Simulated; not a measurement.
# An interface of Pd on InP, part 2 of 3

This session takes InP and sets out to relax the bulk, strain Pd to the base's plane, then build the interface, and read its line-up and energy.

DFT LDA, scalar-relativistic, plane waves, PAW.

**5. Pd strained to the base's plane**

The (100) plane of Pd is fitted to the (100) plane of InP, a strain of -4.0 % along x and -4.0 % along y; the third vector and the atoms relax.

input.yaml

```yaml
crystal:
  lattice:
    - [5.8280391048, 0.0, 0.0]
    - [0.0, 5.8280391048, 0.0]
    - [-1.7484117314, -0.5828039105, 2.0155675716]
  atoms:
    - { symbol: Pd, position: [0.0, 0.0, 0.0] }
    - { symbol: Pd, position: [0.2, 0.4, 0.0] }
    - { symbol: Pd, position: [0.4, 0.8, 0.0] }
    - { symbol: Pd, position: [0.6, 0.2, 0.0] }
    - { symbol: Pd, position: [0.8, 0.6, 0.0] }
basis:
  ecutwfc: 420
kpoints:
  mp_grid: { grid: [6, 6, 17] }
hamiltonian:
  xc: lda
scf:
  occupations: { method: gaussian, width: 0.1 }
output:
  forces: true
  stress: true
  eigenvalues: true
relax:
  adjacent_minimum: "off"
  f_tol: 0.01
  max_steps: 50
  cell: { fix: [a, b, gamma], stress_tol: 0.1 }
```

The run is started by

```console
dft run input.yaml --threads 8 --pin off --max-ram 20480MiB --backend cpu --events-out ev --progress --plain --runs-dir out
```

The log of the run:

```text
Warning: RAYON_NUM_THREADS=8 ignored (pool sized by the plan → 8); use --threads N
Engine: dft, aarch64-unknown-linux-gnu
Pseudopotentials: kind: paw
Pseudopotential: Pd, paw, valence charge 18, recommended cutoff 420 eV (normal), Pd.paw
Functional definition: SPW92
  exchange = slater_x
  correlation = pw_c
Crystal: 5 atoms, lattice volume = 68.461 Å³
Basis set: ecut = 420 eV, 1325 PW (Γ)
Bands: 54, of which v1, the nominal top of the filled ones, is band 45 counted from 1 (44 counted from 0)
Symmetry: 10 space group operations
Space group: I4/mmm (ITA 139), of the structure as read, at distance tolerance 4.1e-5 Å
k-points: 308 of 612
Non-local potential: Pd, projectors of the file, l = 0: 2, l = 1: 2, l = 2: 2, l = 3: 1
PAW form: soft (Blöchl's): semilocal exchange-correlation on the pseudo side does not see the compensation charge
PAW frozen core: Pd, regenerated for the run's functional, and the local potential with it (the file was generated under x = pbe(κ = 0.804, μ = 0.2195149727645171), c = pbe(β = 0.06672455060314922))
PAW one-centre angular grid: Pd, 590 points (default); XC on 64 Gauss nodes
Initial density: superposition of atomic densities (neutral atoms: chi_scale 0, normalization atom), corrected by the library's trained network
Initial wavefunctions: pseudopotential atomic-orbital guess
Functional: x = slater, c = lda
SCF iter   1: F=—  HF=-34222.801281 eV  |F-HF|=—  |Δ(HF+E_count)|=         —  Δρ=1.12e-2  dr2=6.14e-2  ethr=1.77e-3  ⟨swp⟩=5.5  Hψ=60253  notcnv=0  defer=218
preconditioner: auto → Kerker (q_TF=auto, 2.856 Å⁻¹)  [metal: Δε(μ)=0.003 eV  Ē_g=9.217 eV  σ=0.100 eV  W_gap=0.02  n_scr=22 (ndim 8)  ℏωp=31.7 eV  f_vac=0.000  D(μ)=10.47/eV (n_scr^D=174)]
SCF iter   2: F=—  HF=-34222.786626 eV  |F-HF|=—  |Δ(HF+E_count)|=   1.47e-2  Δρ=4.76e-3  dr2=9.69e-3  ethr=6.82e-5  ⟨swp⟩=2.2  Hψ=27216  notcnv=0  defer=236
SCF iter   3: F=—  HF=-34222.783877 eV  |F-HF|=—  |Δ(HF+E_count)|=   2.75e-3  Δρ=7.30e-4  dr2=1.22e-4  ethr=1.08e-5  ⟨swp⟩=2.0  Hψ=22211  notcnv=0  defer=236
SCF iter   4: F=—  HF=-34222.783861 eV  |F-HF|=—  |Δ(HF+E_count)|=   1.64e-5  Δρ=8.44e-5  dr2=2.48e-6  ethr=1.36e-7  ⟨swp⟩=2.5  Hψ=27547  notcnv=0  defer=236
SCF iter   5: F=—  HF=-34222.783826 eV  |F-HF|=—  |Δ(HF+E_count)|=   3.48e-5  Δρ=1.60e-5  dr2=1.10e-7  ethr=2.76e-9  ⟨swp⟩=2.0  Hψ=27315  notcnv=0  defer=236
SCF iter   6: F=-34222.783826 eV  HF=-34222.783826 eV  |F-HF|=1.99e-9  |Δ(HF+E_count)|=   1.65e-8  Δρ=3.64e-6  dr2=7.41e-9  ethr=1.11e-10  ⟨swp⟩=7.0  Hψ=54210  notcnv=0
SCF 1 converged in 6 iterations: F = -34222.783826 eV  dr2 = 7.41e-9
relax step   1: F+E_penalty+E_count = -34222.78382581 eV  Δ(F+E_penalty+E_count) = +0.000e0 eV  max|allowed force component| = 2.200e-26 eV/Å  Δτ_max = 0.0000 Å  P = +8.883 GPa  Ω = 68.461 Å³  fix = [a, b, gamma]  reactions: a +11.852, b +11.806 GPa; gamma -0.013 GPa/rad  (6 SCF iters, dr2 threshold 1.00e-7 eV, accepted)
Crystal: 5 atoms, lattice volume = 69.290 Å³
Basis set: ecut = 420 eV, 1351 PW (Γ)
Initial density: handed on by an earlier stage of this run
Initial wavefunctions: those handed on with the density
iter 1 solved again at ethr=2.10e-6 eV; its pass at ethr=3.10e-3 eV (dr2=1.89e-3 eV) is discarded
SCF iter   1: F=—  HF=-34222.790562 eV  |F-HF|=—  |Δ(HF+E_count)|=         —  Δρ=2.65e-3  dr2=2.25e-3  ethr=2.10e-6  ⟨swp⟩=2.0  Hψ=79023  notcnv=0
preconditioner: auto → Kerker (q_TF=auto, 2.850 Å⁻¹)  [metal: Δε(μ)=0.005 eV  Ē_g=9.134 eV  σ=0.100 eV  W_gap=0.03  n_scr=22 (ndim 8)  ℏωp=31.5 eV  f_vac=0.000  D(μ)=10.30/eV (n_scr^D=160)]
SCF iter   2: F=—  HF=-34222.790002 eV  |F-HF|=—  |Δ(HF+E_count)|=   5.61e-4  Δρ=1.30e-3  dr2=5.90e-4  ethr=2.10e-6  ⟨swp⟩=1.0  Hψ=16632  notcnv=0
SCF iter   3: F=—  HF=-34222.789820 eV  |F-HF|=—  |Δ(HF+E_count)|=   1.82e-4  Δρ=2.11e-4  dr2=1.55e-5  ethr=6.56e-7  ⟨swp⟩=2.7  Hψ=24427  notcnv=0
SCF iter   4: F=—  HF=-34222.789812 eV  |F-HF|=—  |Δ(HF+E_count)|=   8.19e-6  Δρ=3.52e-5  dr2=4.40e-7  ethr=1.72e-8  ⟨swp⟩=2.5  Hψ=22822  notcnv=0
iter 5 did not close the SCF: its close was put off for the readings that it lacked (scf_convergence_deferred on its scf_iter line)
SCF iter   5: F=-34222.789812 eV  HF=-34222.789812 eV  |F-HF|=1.22e-8  |Δ(HF+E_count)|=   3.28e-8  Δρ=1.10e-5  dr2=6.17e-8  ethr=4.89e-10  ⟨swp⟩=2.3  Hψ=31403  notcnv=0
SCF iter   6: F=-34222.789812 eV  HF=-34222.789812 eV  |F-HF|=6.40e-10  |Δ(HF+E_count)|=   5.17e-9  Δρ=2.50e-6  dr2=2.40e-9  ethr=6.85e-11  ⟨swp⟩=1.2  Hψ=42381  notcnv=0
SCF 2 converged in 6 iterations: F = -34222.789812 eV  dr2 = 2.40e-9
relax step   2: F+E_penalty+E_count = -34222.78981154 eV  Δ(F+E_penalty+E_count) = -5.986e-3 eV  max|allowed force component| = 5.152e-26 eV/Å  Δτ_max = 0.0000 Å  P = +5.949 GPa  Ω = 69.290 Å³  energy of the carried Pulay correction = -1.787e-4 eV  fix = [a, b, gamma]  reactions: a +9.239, b +9.204 GPa; gamma +0.004 GPa/rad  (6 SCF iters, dr2 threshold 5.00e-7 eV, accepted)
Crystal: 5 atoms, lattice volume = 69.153 Å³
iter 1 solved again at ethr=1.18e-7 eV; its pass at ethr=3.10e-3 eV (dr2=1.07e-4 eV) is discarded
SCF iter   1: F=—  HF=-34222.790132 eV  |F-HF|=—  |Δ(HF+E_count)|=         —  Δρ=4.33e-4  dr2=6.21e-5  ethr=1.18e-7  ⟨swp⟩=2.3  Hψ=64024  notcnv=0
preconditioner: auto → Kerker (q_TF=auto, 2.851 Å⁻¹)  [metal: Δε(μ)=0.003 eV  Ē_g=9.145 eV  σ=0.100 eV  W_gap=0.02  n_scr=22 (ndim 8)  ℏωp=31.6 eV  f_vac=0.000  D(μ)=10.38/eV (n_scr^D=162)]
SCF iter   2: F=—  HF=-34222.790116 eV  |F-HF|=—  |Δ(HF+E_count)|=   1.55e-5  Δρ=2.10e-4  dr2=1.52e-5  ethr=6.90e-8  ⟨swp⟩=1.0  Hψ=16632  notcnv=0
SCF iter   3: F=—  HF=-34222.790111 eV  |F-HF|=—  |Δ(HF+E_count)|=   5.04e-6  Δρ=3.70e-5  dr2=6.77e-7  ethr=1.69e-8  ⟨swp⟩=1.2  Hψ=16993  notcnv=0
iter 4 did not close the SCF: its close was put off for the readings that it lacked (scf_convergence_deferred on its scf_iter line)
SCF iter   4: F=-34222.790111 eV  HF=-34222.790111 eV  |F-HF|=6.62e-9  |Δ(HF+E_count)|=   1.97e-7  Δρ=8.54e-6  dr2=2.65e-8  ethr=7.52e-10  ⟨swp⟩=2.2  Hψ=24125  notcnv=0
iter 5 did not close the SCF: its close was put off for the readings that it lacked (scf_convergence_deferred on its scf_iter line)
SCF iter   5: F=-34222.790111 eV  HF=-34222.790111 eV  |F-HF|=1.16e-10  |Δ(HF+E_count)|=   4.64e-9  Δρ=2.52e-6  dr2=2.69e-9  ethr=2.95e-11  ⟨swp⟩=2.0  Hψ=28988  notcnv=0
SCF iter   6: F=-34222.790111 eV  HF=-34222.790111 eV  |F-HF|=1.46e-11  |Δ(HF+E_count)|=  4.37e-11  Δρ=4.14e-7  dr2=8.56e-11  ethr=2.99e-12  ⟨swp⟩=1.0  Hψ=34496  notcnv=0
SCF 3 converged in 6 iterations: F = -34222.790111 eV  dr2 = 8.56e-11
relax step   3: F+E_penalty+E_count = -34222.79011101 eV  Δ(F+E_penalty+E_count) = -2.995e-4 eV  max|allowed force component| = 3.070e-27 eV/Å  Δτ_max = 0.0000 Å  P = +6.416 GPa  Ω = 69.153 Å³  energy of the carried Pulay correction = -1.493e-4 eV  fix = [a, b, gamma]  reactions: a +9.651, b +9.616 GPa; gamma +0.002 GPa/rad  (6 SCF iters, dr2 threshold 5.00e-7 eV, accepted)
Initial wavefunctions: pseudopotential atomic-orbital guess (no wavefunctions were taken with the density)
iter 1 solved again at ethr=4.48e-9 eV; its pass at ethr=3.10e-3 eV (dr2=4.03e-6 eV) is discarded
SCF iter   1: F=—  HF=-34222.790253 eV  |F-HF|=—  |Δ(HF+E_count)|=         —  Δρ=1.05e-4  dr2=1.61e-7  ethr=4.48e-9  ⟨swp⟩=3.6  Hψ=108851  notcnv=0
SCF iter   2: F=—  HF=-34222.790253 eV  |F-HF|=—  |Δ(HF+E_count)|=   8.21e-8  Δρ=5.37e-5  dr2=4.18e-8  ethr=1.79e-10  ⟨swp⟩=1.0  Hψ=16644  notcnv=0
iter 3 did not close the SCF: its close was put off for the readings that it lacked (scf_convergence_deferred on its scf_iter line)
SCF iter   3: F=-34222.790254 eV  HF=-34222.790254 eV  |F-HF|=1.46e-11  |Δ(HF+E_count)|=   8.44e-7  Δρ=1.64e-7  dr2=1.34e-11  ethr=4.64e-11  ⟨swp⟩=1.0  Hψ=16632  notcnv=0
iter 4 did not close the SCF: its close was put off for the readings that it lacked (scf_convergence_deferred on its scf_iter line)
SCF iter   4: F=-34222.790254 eV  HF=-34222.790254 eV  |F-HF|=0.00e0  |Δ(HF+E_count)|=    0.00e0  Δρ=6.97e-8  dr2=2.39e-12  ethr=1.00e-12  ⟨swp⟩=1.1  Hψ=16655  notcnv=0
iter 5 did not close the SCF: its close was put off for the readings that it lacked (scf_convergence_deferred on its scf_iter line)
SCF iter   5: F=-34222.790254 eV  HF=-34222.790254 eV  |F-HF|=7.28e-12  |Δ(HF+E_count)|=    0.00e0  Δρ=2.52e-8  dr2=4.28e-13  ethr=1.00e-12  ⟨swp⟩=1.0  Hψ=16632  notcnv=0
iter 6 did not close the SCF: its close was put off for the readings that it lacked (scf_convergence_deferred on its scf_iter line)
SCF iter   6: F=-34222.790254 eV  HF=-34222.790254 eV  |F-HF|=0.00e0  |Δ(HF+E_count)|=  7.28e-12  Δρ=4.58e-9  dr2=6.49e-15  ethr=1.00e-12  ⟨swp⟩=1.0  Hψ=16632  notcnv=0
SCF iter   7: F=-34222.790254 eV  HF=-34222.790254 eV  |F-HF|=7.28e-12  |Δ(HF+E_count)|=    0.00e0  Δρ=9.07e-10  dr2=3.60e-16  ethr=1.00e-12  ⟨swp⟩=1.0  Hψ=34506  notcnv=0
SCF 4 converged in 7 iterations: F = -34222.790254 eV  dr2 = 3.60e-16
relax step   4: F+E_penalty+E_count = -34222.79025409 eV  Δ(F+E_penalty+E_count) = -1.431e-4 eV  max|allowed force component| = 1.448e-27 eV/Å  Δτ_max = 0.0000 Å  P = +6.417 GPa  Ω = 69.153 Å³  fix = [a, b, gamma]  reactions: a +9.651, b +9.616 GPa; gamma +0.002 GPa/rad  stress off target by 4.34e-2 GPa on what of the cell is left free  SCF on the basis re-selected at this cell (its energy is not comparable with the rows above)  (7 SCF iters)
basis re-selected at this cell: Δ(F+E_penalty+E_count) = -1.431e-4 eV, ΔP = +0.001 GPa vs the last step (what re-selecting the basis moved, of the pressure what is left beyond the Pulay correction that the steps carried, after the strain that the cell walked since its last selection, with what the two solves' SCF thresholds leave and, on support functions, any second-order correction that the steps lacked; it is no measure of the basis error at this ecutwfc). This SCF's stress stands 4.34e-2 GPa from its target on what of the cell is left free (relax.cell.stress_tol is 1.00e-1 GPa) and its largest allowed force component is 1.45e-27 eV/Å (relax.f_tol is 1.00e-2 eV/Å): within both
SCF converged after 7 iterations
Free energy (F): -34222.790254 eV
Harris-Foulkes:  -34222.790254 eV  (|F-HF|=7.28e-12)
Internal energy: -34222.738352 eV  (E = F + TS)
E sigma→0 (E₀):  -34222.764303 eV
Entropy (-TS):   -0.051902 eV (-10.380 meV/atom)
Fermi energy:    21.227307 eV
--- Per-component energies (eV) ---
  E_band       = -572.555569
  E_kinetic    = 2576.110686
  E_local      = -8316.526907  (includes V_loc(G=0)·N_el)
  E_nonlocal   = 1113.976639
  E_hartree    = 3387.820305
  E_xc         = -842.627273
  E_vxc        = -1062.190410  (∫ρ·V_xc dr)
  E_paw        = -18114.045849  (= ΣΔE_a)
  E_vpaw       = -1659.567108  (= ΣTr[D̂ρ^β])
  E_aug_tail   = 0.000918  (compensation charges beyond the density's cutoff)
  E_ewald      = -14030.850541
  E_core_change = 3.403669  (= ΣΔE_core)
  E_smearing   = -0.051902  (= −TS)
  E_closure    = -0.000000  (closes the sum)
  Σ components = -34222.790254   (vs F -34222.790254, Δ=0.00e0)
--- Forces (eV/Å), atoms counted from 1 ---
  atom   1  Pd     0.00000000    -0.00000000     0.00000000
  atom   2  Pd     0.00000000     0.00000000     0.00000000
  atom   3  Pd     0.00000000     0.00000000     0.00000000
  atom   4  Pd     0.00000000     0.00000000     0.00000000
  atom   5  Pd     0.00000000     0.00000000    -0.00000000
  max |Σ_I F_I| component: 1.81e-27 eV/Å
--- Stress (GPa, compression-positive) ---
        9.650451      -0.001662      -0.036537
       -0.001662       9.615680      -0.022968
       -0.036537      -0.022968      -0.015656
  P = ⅓ Tr σ = 6.4168 GPa (64.168 kbar)
--- Band table (eV; the first three rows and the last of 308) ---
  k-point 0: bands = ["-62.9507", "-62.8725", "-62.8725", "-62.8617", "-62.8617", "-28.9209", "-28.9209", "-28.8777", "-28.8777", "-28.6476", "-28.6476", "-28.5973", "-28.5973", "-28.5569", "-28.5569", "-28.5478", "-28.5478", "-28.4505", "-28.4501", "-28.4346", "13.4693", "16.1705", "16.1705", "16.2599", "16.2599", "17.1785", "17.1785", "17.3753", "17.4611", "17.4611", "18.4475", "18.4475", "18.4759", "18.4769", "18.5063", "18.5063", "18.9567", "18.9567", "19.0045", "19.0045", "19.2521", "20.4268", "20.8966", "20.8966", "21.1087", "21.1087", "22.3596", "22.3596", "25.4020", "25.4020", "29.7273", "29.7273", "33.4992", "33.4992"]
  k-point 1: bands = ["-62.9481", "-62.8741", "-62.8699", "-62.8651", "-62.8586", "-28.9184", "-28.9133", "-28.8980", "-28.8619", "-28.6617", "-28.6314", "-28.6085", "-28.5903", "-28.5794", "-28.5558", "-28.5423", "-28.5410", "-28.4564", "-28.4548", "-28.4492", "13.6253", "16.1430", "16.1963", "16.2972", "16.3484", "16.7569", "17.2343", "17.3010", "17.5887", "17.6588", "18.3809", "18.3966", "18.4182", "18.4498", "18.5550", "18.5560", "18.6641", "18.8392", "19.1537", "19.2432", "19.6027", "20.4542", "20.6166", "20.8645", "21.0167", "21.1054", "22.1837", "22.9940", "24.2966", "26.6041", "29.1188", "30.6266", "32.1812", "35.0001"]
  k-point 2: bands = ["-62.9407", "-62.8744", "-62.8686", "-62.8666", "-62.8564", "-28.9144", "-28.9057", "-28.9004", "-28.8583", "-28.6713", "-28.6226", "-28.6155", "-28.6039", "-28.5888", "-28.5580", "-28.5417", "-28.5383", "-28.4969", "-28.4681", "-28.4675", "14.0738", "16.1475", "16.1751", "16.3599", "16.4795", "16.6392", "17.0123", "17.0938", "17.6846", "17.7025", "18.1328", "18.3637", "18.3825", "18.4504", "18.6695", "18.7719", "18.7879", "18.7885", "18.8968", "19.6800", "19.8688", "20.3497", "20.5335", "20.9148", "21.0280", "21.0330", "22.1766", "23.3368", "23.8894", "27.3269", "29.4695", "31.0465", "31.6931", "34.9201"]
  k-point 307: bands = ["-62.8813", "-62.8738", "-62.8692", "-62.8645", "-62.8365", "-28.9735", "-28.8659", "-28.8616", "-28.8581", "-28.8398", "-28.7567", "-28.7224", "-28.6689", "-28.6302", "-28.5863", "-28.5850", "-28.5636", "-28.5511", "-28.5420", "-28.5237", "15.2515", "15.6522", "16.0183", "16.2496", "16.3797", "16.4210", "17.1015", "17.1143", "17.2259", "17.5116", "17.9833", "18.1919", "18.3563", "18.5760", "18.9160", "19.2150", "19.4391", "19.7283", "20.5505", "20.8853", "21.0121", "21.0289", "21.0781", "21.0789", "22.0050", "22.7554", "24.1608", "25.3569", "25.3597", "27.2487", "29.8083", "30.4762", "31.1044", "32.1495"]
--- Relaxed structure (3 steps of the walk, 3 accepted, 1 SCFs on fresh bases) ---
  F+E_penalty+E_count = -34222.79025409 eV   max|allowed force component| = 1.448e-27 eV/Å   (the final SCF, on the basis selected at the relaxed cell)
  cell:  # Å, volume = 69.1532 Å³
    - [5.828037377689334, -9.61856982013438e-7, -0.004486795183300919]
    - [-9.61856982013438e-7, 5.828038569125874, -0.002498771483414859]
    - [-1.7499628291937446, -0.5836677428740239, 2.0375502522081756]
  atoms:
    - { symbol: Pd, position: [-1.939735233516166e-35, -3.8221094079708465e-36, -3.822109407839683e-35] }
    - { symbol: Pd, position: [0.20000000000000007, 0.4, 0.0] }
    - { symbol: Pd, position: [0.40000000000000013, 0.8, 0.0] }
    - { symbol: Pd, position: [0.6000000000000001, 0.20000000000000007, -2.168404344971009e-19] }
    - { symbol: Pd, position: [0.8000000000000003, 0.6000000000000001, 4.336808689942018e-19] }
```

Wall time 31 s (8 threads of Arm Neoverse V2, shared host); peak memory 1.1 GiB.

Step by step:

| step | energy from step 1 (eV/cell) | largest force component (eV/Å) | pressure (GPa) | volume (Å³) |
| --- | --- | --- | --- | --- |
| 1 | 0.0000 | 0.0000 | 8.88 | 68.46 |
| 2 | -0.0060 | 0.0000 | 5.95 | 69.29 |
| 3 | -0.0063 | 0.0000 | 6.42 | 69.15 |
| 4 | -0.0064 | 0.0000 | 6.42 | 69.15 |

Step 1 is the start. Step 4 repeats the geometry before it on a plane-wave basis chosen anew for that cell, so its energy need not be comparable with the rows above.

|  | before | after | change |
| --- | --- | --- | --- |
| a (Å) | 5.828 | 5.828 | 0.0 % |
| b (Å) | 5.828 | 5.828 | 0.0 % |
| c (Å) | 2.731 | 2.749 | +0.6 % |
| α (°) | 102.32 | 102.28 | 0.0 % |
| β (°) | 129.81 | 129.59 | -0.2 % |
| volume (Å³/atom) | 13.69 | 13.83 | +1.0 % |
| shortest distance (Å) | 2.606 | 2.606 | 0.0 % |
| space group (0.01 Å) | I4/mmm | I4/mmm | same |

The pressure that remains comes from the held plane.

**6. Single point of the strained film**

input.yaml, as its differences from that of step 5:

```diff
@@ -2,5 +2,5 @@
   lattice:
-    - [5.8280391048, 0.0, 0.0]
-    - [0.0, 5.8280391048, 0.0]
-    - [-1.7484117314, -0.5828039105, 2.0155675716]
+    - [5.8280373777, -9.619e-07, -0.0044867952]
+    - [-9.619e-07, 5.8280385691, -0.0024987715]
+    - [-1.7499628292, -0.5836677429, 2.0375502522]
   atoms:
@@ -23,6 +23 @@
   eigenvalues: true
-relax:
-  adjacent_minimum: "off"
-  f_tol: 0.01
-  max_steps: 50
-  cell: { fix: [a, b, gamma], stress_tol: 0.1 }
```

The run is started by

```console
dft run input.yaml --threads 8 --pin off --max-ram 20480MiB --backend cpu --events-out ev --progress --plain --runs-dir out
```

The log of the run (excerpt; [...] marks lines left out):

```text
Warning: RAYON_NUM_THREADS=8 ignored (pool sized by the plan → 8); use --threads N
[...]
Pseudopotentials: kind: paw
Pseudopotential: Pd, paw, valence charge 18, recommended cutoff 420 eV (normal), Pd.paw
Functional definition: SPW92
[...]
Crystal: 5 atoms, lattice volume = 69.153 Å³
Basis set: ecut = 420 eV, 1351 PW (Γ)
Bands: 54, of which v1, the nominal top of the filled ones, is band 45 counted from 1 (44 counted from 0)
Symmetry: 10 space group operations
[...]
  atom   2  Pd     0.00000000     0.00000000     0.00000000
  atom   3  Pd     0.00000000    -0.00000000     0.00000000
  atom   4  Pd     0.00000000     0.00000000     0.00000000
  atom   5  Pd     0.00000000    -0.00000000    -0.00000000
[...]
--- Stress (GPa, compression-positive) ---
        9.650458      -0.001670      -0.036584
       -0.001670       9.615664      -0.022981
       -0.036585      -0.022981      -0.015580
  P = ⅓ Tr σ = 6.4168 GPa (64.168 kbar)
--- Band table (eV; the first three rows and the last of 308) ---
[...]
```

It took 6.5 s on 8 threads of Arm Neoverse V2, shared host; peak memory 1 GiB.

**7. Variant: mp_grid.grid [8, 8, 21], accuracy medium, ecutwfc left out**

input.yaml, as its differences from that of step 6:

```diff
@@ -11,6 +11,4 @@
     - { symbol: Pd, position: [0.8, 0.6, 0.0] }
-basis:
-  ecutwfc: 420
 kpoints:
-  mp_grid: { grid: [6, 6, 17] }
+  mp_grid: { grid: [8, 8, 21] }
 hamiltonian:
@@ -21,3 +19,4 @@
   forces: true
+  eigenvalues: true
   stress: true
-  eigenvalues: true
+accuracy: medium
```

The run is started by

```console
dft run input.yaml --threads 8 --pin off --max-ram 20480MiB --backend cpu --events-out ev --progress --plain --runs-dir out
```

The log of the run (excerpt; [...] marks lines left out):

```text
Warning: RAYON_NUM_THREADS=8 ignored (pool sized by the plan → 8); use --threads N
[...]
Pseudopotentials: kind: paw
Pseudopotential: Pd, paw, valence charge 18, recommended cutoff 420 eV (normal), Pd.paw
Functional definition: SPW92
[...]
Crystal: 5 atoms, lattice volume = 69.153 Å³
Basis set: ecut = 420 eV, 1351 PW (Γ)
Bands: 54, of which v1, the nominal top of the filled ones, is band 45 counted from 1 (44 counted from 0)
Symmetry: 10 space group operations
[...]
  atom   2  Pd    -0.00000000     0.00000000     0.00000000
  atom   3  Pd     0.00000000     0.00000000     0.00000000
  atom   4  Pd     0.00000000     0.00000000    -0.00000000
  atom   5  Pd    -0.00000000    -0.00000000     0.00000000
[...]
--- Stress (GPa, compression-positive) ---
        9.622212      -0.006979       0.137061
       -0.006979       9.548748       0.061989
        0.137061       0.061989       0.083646
  P = ⅓ Tr σ = 6.4182 GPa (64.182 kbar)
--- Band table (eV; the first three rows and the last of 674) ---
[...]
```

Wall time 15 s (8 threads of Arm Neoverse V2, shared host); peak memory 1.7 GiB.

```
    run     ending  energy change  pressure (GPa)  gap (eV)  force (eV/Å)  cycles   time
 step 6  converged              0             6.4      0.00          0.00       6  6.5 s
variant  converged  -1.0 meV/atom             6.4      0.00          0.00       6   15 s
```

Changing the k-point mesh and accuracy level moves the energy by -1.0 meV/atom. Cost: 15 s against 6.5 s.

**8. The interface cell**

20 atoms of Pd (100) lie on 12 atoms of InP (100), repeated as a superlattice. The planes that meet are In and Pd at one interface, P and Pd at the other. The film is shifted by (0, 0) of the plane's vectors.

The stack as built. Layers, bottom to top:

```
plane  atoms per cell  height over the lowest (Å)
    1              P2                        0.00
    2             In2                        1.46
    3              P2                        2.91
    4             In2                        4.37
    5              P2                        5.83
    6             In2                        7.29
    7             Pd5                       10.17
    8             Pd5                       12.20
    9             Pd5                       14.24
   10             Pd5                       16.27
```

(Part 2 of 3 ends here.)
